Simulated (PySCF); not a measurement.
# CH₂O₂: excited-state relaxation, vibronic structure

What do calculations give for the excited-state relaxation, vibronic structure of CH₂O₂ (`O=CO`)?

Programs: PySCF 2.14.0, with routines of our own; each step states its level. All values are computed. Atoms count from 0.

**Experimental background.**

The thermochemical, structural and electrical data below are compiled values for the gas; the vibrational bands come from ices.

The formation enthalpy from the elements at 298 K is −378.6 kJ/mol [1], and another reference work gives a standard gas-phase value of −378.7 kJ/mol [3]. At 0 K the values are −371.6 kJ/mol [1] and −371.4 kJ/mol [2]. The 0 K pair is the simpler target, but a static atomisation energy must first be lowered by the molecule's zero-point energy, roughly 90 kJ/mol. A compiled atomisation enthalpy of 481.4 kcal/mol [11] rests on an old heat of formation and lies about 4 kcal/mol below the modern 298 K value, so it should not serve as a benchmark.

The proton affinity is 742.0 kJ/mol [7]; the carbonyl oxygen is the favoured site of protonation. The first ionisation energy is 11.33 eV [4], which matches the known adiabatic threshold; a vertical calculation should come out higher.

The dipole moment is 1.41 D [10]. This is the size known for the more stable conformer, whose hydroxyl hydrogen points towards the carbonyl oxygen. The other conformer has a dipole more than twice as large, so the conformer must be checked before comparing.

Rotational spectroscopy gives A = 77512.23 MHz, B = 12055.1 MHz and C = 10416.15 MHz in the A-reduction [6]. A separate ground-state value, A₀ = 2.58548 cm⁻¹ [5], agrees with the first of these to within about 2 MHz.

An older structure, derived from the spectra of several isotopic species, has bond lengths of 1.202 Å for C=O, 1.343 Å for C–O, 1.097 Å for C–H and 0.972 Å for O–H [5]. The angles are 124.9° for O–C=O, 124.1° for H–C=O and 106.3° for C–O–H [5]. Disagreements of a few thousandths of an ångström with a computed equilibrium geometry carry little weight.

The vibrational bands are a guide to assignment rather than a test of free-molecule frequencies. In CO or CO₂ ice containing about 10% HCOOH, infrared transmission shows a C–O stretch at 1154 cm⁻¹, assigned to the monomer and strongest in CO₂ [8]. In a 1:1 ice with water at 15 K, the C–O stretch is placed at 1211 cm⁻¹ [9]. The first is the closer to the free molecule, where this mode lies near 1100 cm⁻¹; hydrogen bonding to water probably accounts for much of the difference.

The same water ice gives the C=O stretch at 1685 cm⁻¹, the C–H stretch at 2932 cm⁻¹ and a C–H bend at 1067 cm⁻¹ [9]. The C=O band overlaps the water bend and lies well below its usual gas-phase position, by roughly 90 cm⁻¹. A further band at 1380 cm⁻¹ is labelled an OH/CH stretch [9], though at that wavenumber it can only be a bending mode.

Sources

[1] a printed reference work, on atmospheric reaction rates and gas-phase formation enthalpies
[2] a printed reference work, on standard thermodynamic properties of substances
[3] a printed reference work, on standard thermodynamic properties of chemical substances
[4] a printed reference work, on gas-phase proton affinities and ionisation energies
[5] a printed reference work, on rotational constants and structures of polyatomic molecules
[6] a printed reference work, on rotational and centrifugal distortion constants of asymmetric rotors
[7] a printed reference work, on gas-phase proton affinities of small molecules
[8] "Infrared spectroscopy of HCOOH in interstellar ice analogues" (2007, arXiv:0705.0002)
[9] "Processing of formic acid-containing ice by heavy and energetic cosmic ray analogues" (2014, arXiv:1411.1991)
[10] a printed reference work, on gas-phase electric dipole moments of small molecules
[11] a printed reference work, on atomization energies and formation heats of organic molecules

The runs below aren't set against these values.

## (1) The starting structure

5 atoms, charge 0, multiplicity 1; geometry from: GFN2-xTB.

## (2) Relaxing the molecule at BHandHLYP/6-31+G*

Job settings and geometry (Å):

```
{"job": {"xc": "BHandHLYP", "basis": "6-31+G*", "grid": 1, "kind": "geom"}, "charge": 0, "multiplicity": 1}
O     -0.658784     1.126476    -0.554433
C     -0.413538     0.025410    -0.167133
O      0.782297    -0.538584    -0.158730
H     -1.155371    -0.678320     0.239912
H      1.454017     0.067870    -0.515247
```

Launch:

```console
$ OMP_NUM_THREADS=1 python excited_run.py task.json out
```

One launch serves the whole session: the jobs run in the order shown.

Log:

```text
step   0  E = -189.66326593  max force = 0.012587
step   1  E = -189.66351591  max force = 0.003935
step   2  E = -189.66353405  max force = 0.003306
step   3  E = -189.66358349  max force = 0.002615
step   4  E = -189.66359725  max force = 0.001905
step   5  E = -189.66360808  max force = 0.000127
optimisation converged
```

Wall time 3.6 s (1 thread of Arm Neoverse V1, shared host); peak memory 0.28 GiB.

Relaxation path:

| step | energy from step 0 (eV) | largest force component (eV/Å) |
| --- | --- | --- |
| 0 | 0.0000 | 0.6472 |
| 1 | -0.0068 | 0.2023 |
| 2 | -0.0073 | 0.1700 |
| 3 | -0.0086 | 0.1345 |
| 4 | -0.0090 | 0.0980 |
| 5 | -0.0093 | 0.0065 |

Distances of close pairs at the start and the end, largest changes first:

| bond | before (Å) | after (Å) | change (Å) |
| --- | --- | --- | --- |
| C1–H3 | 1.101 | 1.088 | -0.012 |
| C1–O2 | 1.322 | 1.330 | +0.008 |
| O2–H4 | 0.973 | 0.965 | -0.008 |
| O0–C1 | 1.193 | 1.194 | +0.001 |

The end geometry stands in the next job.

```
                         at the end point                   value
  point group (found at 0.08 Å tolerance)                      Cs
rotational constants (GHz, main isotopes)  78.617, 12.267, 10.611
                        dipole moment (D)                    1.60
```

## (3) Excited-state relaxation: TDA BHandHLYP/6-31+G*

Job settings and geometry (Å):

```
{"job": {"kind": "xopt", "state": "S1", "method": "TDA", "freq": true, "xc": "BHandHLYP", "basis": "6-31+G*", "grid": 1}, "charge": 0, "multiplicity": 1}
O     -0.696944     1.115632    -0.451829
C     -0.417043    -0.025123    -0.239146
O      0.821235    -0.494847    -0.117996
H     -1.139238    -0.829928    -0.116509
H      1.439643     0.237501    -0.230740
```

Method: TDA BHandHLYP/6-31+G* excited-state geometry optimisation, gas phase.

Log:

```text
final grid: 20488 points
cycle   1  E = -189.5370121189  dE =  5.734e-01  |g| = 7.959e-01  |ddm| = 2.074e+00
cycle   2  E = -189.4447677440  dE =  9.224e-02  |g| = 1.089e+00  |ddm| = 1.377e+00
cycle   3  E = -189.6603564902  dE = -2.156e-01  |g| = 1.285e-01  |ddm| = 8.519e-01
cycle   4  E = -189.6631151709  dE = -2.759e-03  |g| = 5.041e-02  |ddm| = 1.132e-01
cycle   5  E = -189.6635975982  dE = -4.824e-04  |g| = 4.948e-03  |ddm| = 3.764e-02
cycle   6  E = -189.6636069993  dE = -9.401e-06  |g| = 1.399e-03  |ddm| = 8.693e-03
cycle   7  E = -189.6636080431  dE = -1.044e-06  |g| = 3.125e-04  |ddm| = 3.613e-03
cycle   8  E = -189.6636080839  dE = -4.082e-08  |g| = 6.341e-05  |ddm| = 6.895e-04
cycle   9  E = -189.6636080851  dE = -1.147e-09  |g| = 1.074e-05  |ddm| = 1.066e-04
cycle  10  E = -189.6636080851  dE = -2.933e-11  |g| = 2.841e-06  |ddm| = 1.220e-05
converged SCF energy = -189.6636080851

vertical S1 at the ground-state geometry: 6.2154 eV
step    E(state)/Eh    max force   excitation/eV  root
  0    -189.42559271   0.217566     6.4409      1
  1    -189.45697764   0.027728     5.1252      1
  2    -189.45611220   0.018124     4.5171      1
  3    -189.45965501   0.016548     4.7539      1
  4    -189.46580865   0.017001     3.8096      1
  5    -189.46757033   0.010650     3.6370      1
  6    -189.46574535   0.012203     4.1772      1
  7    -189.46750696   0.004327     3.8684      1
  8    -189.46775911   0.003246     3.7242      1
  9    -189.46779334   0.002345     3.7021      1
 10    -189.46781849   0.000267     3.7016      1
 11    -189.46782339   0.000489     3.7073      1
 12    -189.46782559   0.000374     3.7073      1
optimisation converged
vertical emission 3.7073 eV, adiabatic 5.3275 eV, Stokes shift 2.5081 eV, reorganisation 0.8879 (excited) and 1.6202 eV (ground)
in 1,4-dioxane: absorption 6.2896 eV (f = 0.0017, root 1), emission 3.8252 eV (f = 0.0017, root 1)
in water: absorption 6.3922 eV (f = 0.0018, root 1), emission 3.9879 eV (f = 0.0020, root 1)
zero-point change -0.0941 eV, 0-0 energy 5.2334 eV
frequencies of the excited state (cm-1): 342 424 913 1128 1252 1319 1462 3259 3880
```

It took 62 s on 1 thread of Arm Neoverse V1, shared host; peak memory 0.3 GiB.

Key values:

```csv
quantity,value
"vertical absorption, S1",6.22 eV
"adiabatic energy, S1",5.33 eV
"vertical emission, S1",3.71 eV
"Stokes shift, S1",2.51 eV
"geometry moved (RMSD), S1",0.281 Å
```

Bonds of the start that changed most:

```
 bond  start (Å)  end (Å)
O0–C1      1.194    1.308
C1–O2      1.330    1.370
C1–H3      1.088    1.082
O2–H4      0.965    0.961
```

## (4) Excited-state relaxation: UKS BHandHLYP/6-31+G*

Job settings and geometry (Å):

```
{"job": {"kind": "xopt", "state": "T1", "method": "UKS", "freq": true, "xc": "BHandHLYP", "basis": "6-31+G*", "grid": 1}, "charge": 0, "multiplicity": 1}
O     -0.696944     1.115632    -0.451829
C     -0.417043    -0.025123    -0.239146
O      0.821235    -0.494847    -0.117996
H     -1.139238    -0.829928    -0.116509
H      1.439643     0.237501    -0.230740
```

Method: UKS BHandHLYP/6-31+G* excited-state geometry optimisation, gas phase.

Log:

```text
final grid: 20488 points
cycle   1  E = -189.5370121189  dE =  5.734e-01  |g| = 7.959e-01  |ddm| = 2.074e+00
cycle   2  E = -189.4447677440  dE =  9.224e-02  |g| = 1.089e+00  |ddm| = 1.377e+00
cycle   3  E = -189.6603564902  dE = -2.156e-01  |g| = 1.285e-01  |ddm| = 8.519e-01
cycle   4  E = -189.6631151709  dE = -2.759e-03  |g| = 5.041e-02  |ddm| = 1.132e-01
cycle   5  E = -189.6635975982  dE = -4.824e-04  |g| = 4.948e-03  |ddm| = 3.764e-02
cycle   6  E = -189.6636069993  dE = -9.401e-06  |g| = 1.399e-03  |ddm| = 8.693e-03
cycle   7  E = -189.6636080431  dE = -1.044e-06  |g| = 3.125e-04  |ddm| = 3.613e-03
cycle   8  E = -189.6636080839  dE = -4.082e-08  |g| = 6.341e-05  |ddm| = 6.895e-04
cycle   9  E = -189.6636080851  dE = -1.147e-09  |g| = 1.074e-05  |ddm| = 1.066e-04
cycle  10  E = -189.6636080851  dE = -2.933e-11  |g| = 2.841e-06  |ddm| = 1.220e-05
converged SCF energy = -189.6636080851

vertical T1 at the ground-state geometry: 5.2367 eV
step    E(state)/Eh    max force   <S^2>
  0    -189.46033229   0.249763    2.0093
  1    -189.50309977   0.043837    2.0091
  2    -189.50576321   0.033233    2.0096
  3    -189.51446281   0.027585    2.0082
  4    -189.48598194   0.126180    2.0103
  5    -189.51762408   0.007194    2.0079
  6    -189.51776485   0.003129    2.0078
  7    -189.51779864   0.001496    2.0078
  8    -189.51780562   0.001062    2.0078
  9    -189.51781335   0.000594    2.0078
 10    -189.51781368   0.000525    2.0078
 11    -189.51781423   0.000395    2.0078
optimisation converged
vertical emission 1.8245 eV, adiabatic 3.9673 eV, Stokes shift 3.4122 eV, reorganisation 1.2695 (excited) and 2.1427 eV (ground)
zero-point change -0.1047 eV, 0-0 energy 3.8625 eV
frequencies of the excited state (cm-1): 301 422 949 1141 1176 1288 1411 3222 3898
```

Run time: 41 s. Hardware: 1 thread of Arm Neoverse V1, shared host; peak memory 0.3 GiB.

From this job:

```csv
quantity,value
"vertical gap at the ground-state geometry, T1",5.24 eV
"adiabatic energy, T1",3.97 eV
"vertical gap at the relaxed geometry, T1",1.82 eV
"difference of the two gaps, T1",3.41 eV
"geometry moved (RMSD), T1",0.338 Å
```

Bonds of the start that changed most:

```csv
bond,start (Å),end (Å)
O0–C1,1.194,1.352
C1–O2,1.330,1.362
O2–H4,0.965,0.960
C1–H3,1.088,1.084
```

## (5) Excited-state relaxation: TDA BHandHLYP/6-31+G*

Job settings and geometry (Å):

```
{"job": {"kind": "xopt", "state": "T1", "method": "TDA", "xc": "BHandHLYP", "basis": "6-31+G*", "grid": 1}, "charge": 0, "multiplicity": 1}
O     -0.696944     1.115632    -0.451829
C     -0.417043    -0.025123    -0.239146
O      0.821235    -0.494847    -0.117996
H     -1.139238    -0.829928    -0.116509
H      1.439643     0.237501    -0.230740
```

With the program's defaults for keys left out, this is: TDA BHandHLYP/6-31+G* excited-state geometry optimisation, gas phase.

Log:

```text
final grid: 20488 points
cycle   1  E = -189.5370121189  dE =  5.734e-01  |g| = 7.959e-01  |ddm| = 2.074e+00
cycle   2  E = -189.4447677440  dE =  9.224e-02  |g| = 1.089e+00  |ddm| = 1.377e+00
cycle   3  E = -189.6603564902  dE = -2.156e-01  |g| = 1.285e-01  |ddm| = 8.519e-01
cycle   4  E = -189.6631151709  dE = -2.759e-03  |g| = 5.041e-02  |ddm| = 1.132e-01
cycle   5  E = -189.6635975982  dE = -4.824e-04  |g| = 4.948e-03  |ddm| = 3.764e-02
cycle   6  E = -189.6636069993  dE = -9.401e-06  |g| = 1.399e-03  |ddm| = 8.693e-03
cycle   7  E = -189.6636080431  dE = -1.044e-06  |g| = 3.125e-04  |ddm| = 3.613e-03
cycle   8  E = -189.6636080839  dE = -4.082e-08  |g| = 6.341e-05  |ddm| = 6.895e-04
cycle   9  E = -189.6636080851  dE = -1.147e-09  |g| = 1.074e-05  |ddm| = 1.066e-04
cycle  10  E = -189.6636080851  dE = -2.933e-11  |g| = 2.841e-06  |ddm| = 1.220e-05
converged SCF energy = -189.6636080851

vertical T1 at the ground-state geometry: 5.6278 eV
step    E(state)/Eh    max force   excitation/eV  root
  0    -189.44735914   0.214109     5.8486      1
  1    -189.48068921   0.023300     4.2279      1
  2    -189.48515312   0.026406     2.9923      1
  3    -189.49147234   0.013739     3.2175      1
  4    -189.48256695   0.060472     1.3437      1
  5    -189.49284407   0.010917     2.8270      1
  6    -189.49357281   0.006946     2.9120      1
  7    -189.49425497   0.006378     2.7752      1
  8    -189.49409290   0.007979     2.3098      1
  9    -189.49493592   0.001716     2.5808      1
 10    -189.49496986   0.001019     2.5455      1
 11    -189.49500050   0.000842     2.5130      1
 12    -189.49501486   0.001137     2.5095      1
 13    -189.49502425   0.000740     2.5146      1
 14    -189.49502617   0.000250     2.5177      1
optimisation converged
vertical emission 2.5177 eV, adiabatic 4.5873 eV, Stokes shift 3.1100 eV, reorganisation 1.0404 (excited) and 2.0696 eV (ground)
```

Wall time 18 s (1 thread of Arm Neoverse V1, shared host); peak memory 0.31 GiB.

In short:

```csv
quantity,value
"vertical gap at the ground-state geometry, T1",5.63 eV
"adiabatic energy, T1",4.59 eV
"vertical gap at the relaxed geometry, T1",2.52 eV
"difference of the two gaps, T1",3.11 eV
"geometry moved (RMSD), T1",0.417 Å
```

Bonds of the start that changed most:

| bond | start (Å) | end (Å) |
| --- | --- | --- |
| O0–C1 | 1.194 | 1.310 |
| C1–O2 | 1.330 | 1.371 |
| C1–H3 | 1.088 | 1.095 |
| O2–H4 | 0.965 | 0.959 |

## (6) Vibronic structure: TDA BHandHLYP/6-31+G*

Job settings and geometry (Å):

```
{"job": {"kind": "vib", "tda": true, "freq": true, "xc": "BHandHLYP", "basis": "6-31+G*", "grid": 1}, "charge": 0, "multiplicity": 1}
O     -0.696944     1.115632    -0.451829
C     -0.417043    -0.025123    -0.239146
O      0.821235    -0.494847    -0.117996
H     -1.139238    -0.829928    -0.116509
H      1.439643     0.237501    -0.230740
```

Method: TDA BHandHLYP/6-31+G* vertical-gradient vibronic structure (displaced harmonic oscillators, Condon), gas phase.

Log:

```text
final grid: 20488 points
cycle   1  E = -189.5370121189  dE =  5.734e-01  |g| = 7.959e-01  |ddm| = 2.074e+00
cycle   2  E = -189.4447677440  dE =  9.224e-02  |g| = 1.089e+00  |ddm| = 1.377e+00
cycle   3  E = -189.6603564902  dE = -2.156e-01  |g| = 1.285e-01  |ddm| = 8.519e-01
cycle   4  E = -189.6631151709  dE = -2.759e-03  |g| = 5.041e-02  |ddm| = 1.132e-01
cycle   5  E = -189.6635975982  dE = -4.824e-04  |g| = 4.948e-03  |ddm| = 3.764e-02
cycle   6  E = -189.6636069993  dE = -9.401e-06  |g| = 1.399e-03  |ddm| = 8.693e-03
cycle   7  E = -189.6636080431  dE = -1.044e-06  |g| = 3.125e-04  |ddm| = 3.613e-03
cycle   8  E = -189.6636080839  dE = -4.082e-08  |g| = 6.341e-05  |ddm| = 6.895e-04
cycle   9  E = -189.6636080851  dE = -1.147e-09  |g| = 1.074e-05  |ddm| = 1.066e-04
cycle  10  E = -189.6636080851  dE = -2.933e-11  |g| = 2.841e-06  |ddm| = 1.220e-05
converged SCF energy = -189.6636080851

Singlet excitations (eV, f): 6.215 (0.0015)  8.382 (0.0326)  8.977 (0.0009)  9.001 (0.0573)  9.465 (0.1495)  9.895 (0.0076)

State S1  6.2154 eV  f = 0.00154  H->L+1 0.87, H->L+4 0.12
  relaxed dipole 0.756 D, largest gradient of the excitation energy 0.1805 Eh/bohr
  mode    cm-1        S   lambda/meV  Raman
    7   1920.6    1.7016     405.2   1.000
    4   1209.4    0.7243     108.6   0.169
    5   1361.1    0.1841      31.1   0.054
    8   3228.4    0.0309      12.3   0.051
    1    654.4    0.0058       0.5   0.000
  reorganisation energy 0.5583 eV, total S 2.648, 0-0 5.6571 eV
  absorption maximum 5.895 eV, width 0.732 eV

State S4  9.0014 eV  f = 0.05728  H->L+2 0.88, H->L+3 0.08
  relaxed dipole 7.994 D, largest gradient of the excitation energy 0.0522 Eh/bohr
  mode    cm-1        S   lambda/meV  Raman
    6   1468.1    0.4170      75.9   0.990
    7   1920.6    0.2462      58.6   1.000
    4   1209.4    0.1353      20.3   0.218
    8   3228.4    0.0191       7.6   0.219
    9   3839.0    0.0126       6.0   0.205
    1    654.4    0.0662       5.4   0.031
  reorganisation energy 0.1739 eV, total S 0.897, 0-0 8.8275 eV
  absorption maximum 8.828 eV, width 0.038 eV

State S5  9.4651 eV  f = 0.14950  H-1->L+1 0.40, H->L+3 0.37, H->L+2 0.09
  relaxed dipole 2.400 D, largest gradient of the excitation energy 0.1147 Eh/bohr
  mode    cm-1        S   lambda/meV  Raman
    7   1920.6    0.7412     176.5   1.000
    1    654.4    0.6202      50.3   0.097
    5   1361.1    0.1643      27.7   0.111
    6   1468.1    0.0879      16.0   0.069
    4   1209.4    0.0747      11.2   0.040
  reorganisation energy 0.2842 eV, total S 1.694, 0-0 9.1808 eV
  absorption maximum 9.181 eV, width 0.348 eV

State T1  5.6278 eV  f = 0.00000  H->L+1 0.86, H->L+4 0.12
  relaxed dipole 0.678 D, largest gradient of the excitation energy 0.1774 Eh/bohr
  mode    cm-1        S   lambda/meV  Raman
    7   1920.6    1.6575     394.7   1.000
    4   1209.4    0.7678     115.1   0.184
    5   1361.1    0.1708      28.8   0.052
    8   3228.4    0.0337      13.5   0.058
    6   1468.1    0.0052       0.9   0.002
  reorganisation energy 0.5542 eV, total S 2.639, 0-0 5.0736 eV
  absorption maximum 5.312 eV, width 0.730 eV
```

Run time: 2 s. Hardware: 1 thread of Arm Neoverse V1, shared host; peak memory 0.31 GiB.

## (7) Results

```
                                                                                                quantity                     value
                                                                                             point group                        Cs
                                                                    rotational constants (main isotopes)   78.62, 12.27, 10.61 GHz
                                                 vertical absorption, S1 (step 3, TDA BHandHLYP/6-31+G*)                   6.22 eV
                                                    adiabatic energy, S1 (step 3, TDA BHandHLYP/6-31+G*)                   5.33 eV
                                                   vertical emission, S1 (step 3, TDA BHandHLYP/6-31+G*)                   3.71 eV
                                                        Stokes shift, S1 (step 3, TDA BHandHLYP/6-31+G*)                   2.51 eV
                           vertical gap at the ground-state geometry, T1 (step 4, UKS BHandHLYP/6-31+G*)                   5.24 eV
                                                    adiabatic energy, T1 (step 4, UKS BHandHLYP/6-31+G*)                   3.97 eV
                                vertical gap at the relaxed geometry, T1 (step 4, UKS BHandHLYP/6-31+G*)                   1.82 eV
                                          difference of the two gaps, T1 (step 4, UKS BHandHLYP/6-31+G*)                   3.41 eV
                           vertical gap at the ground-state geometry, T1 (step 5, TDA BHandHLYP/6-31+G*)                   5.63 eV
                                                    adiabatic energy, T1 (step 5, TDA BHandHLYP/6-31+G*)                   4.59 eV
                                vertical gap at the relaxed geometry, T1 (step 5, TDA BHandHLYP/6-31+G*)                   2.52 eV
                                          difference of the two gaps, T1 (step 5, TDA BHandHLYP/6-31+G*)                   3.11 eV
S1: vertical, reorganisation, 0-0, total S (step 6, TDA BHandHLYP/6-31+G*, modes from BHandHLYP/6-31+G*)  6.22, 0.56, 5.66 eV; 2.6
S4: vertical, reorganisation, 0-0, total S (step 6, TDA BHandHLYP/6-31+G*, modes from BHandHLYP/6-31+G*)  9.00, 0.17, 8.83 eV; 0.9
S5: vertical, reorganisation, 0-0, total S (step 6, TDA BHandHLYP/6-31+G*, modes from BHandHLYP/6-31+G*)  9.47, 0.28, 9.18 eV; 1.7
```

Relaxing lowered the energy by 0.009 eV in 5 steps; the close pair that moved most is C1–H3, from 1.101 to 1.088 Å. In steps 3, 4, 5 the harmonic model is doubtful. In step 3 (excited-state relaxation), among the bonds O0–C1 changes most, from 1.194 to 1.308 Å. In step 4 (excited-state relaxation), among the bonds O0–C1 changes most, from 1.194 to 1.352 Å. Where no frequencies were run, the relaxed excited state may be a saddle. In step 5 (excited-state relaxation), among the bonds O0–C1 changes most, from 1.194 to 1.310 Å. The atoms move far more than that, so angles or torsions carry the main change. Some states lie very close; unless symmetry makes them partners, their order is unsure. The vibronic model keeps the ground-state modes and shifts them along the gradient alone, so it can miss much of the relaxation that a full optimisation finds. ΔSCF (UKS) and response values aren't on one footing and may follow different states, so their differences aren't method errors alone, and singlets and triplets from the two don't rank.
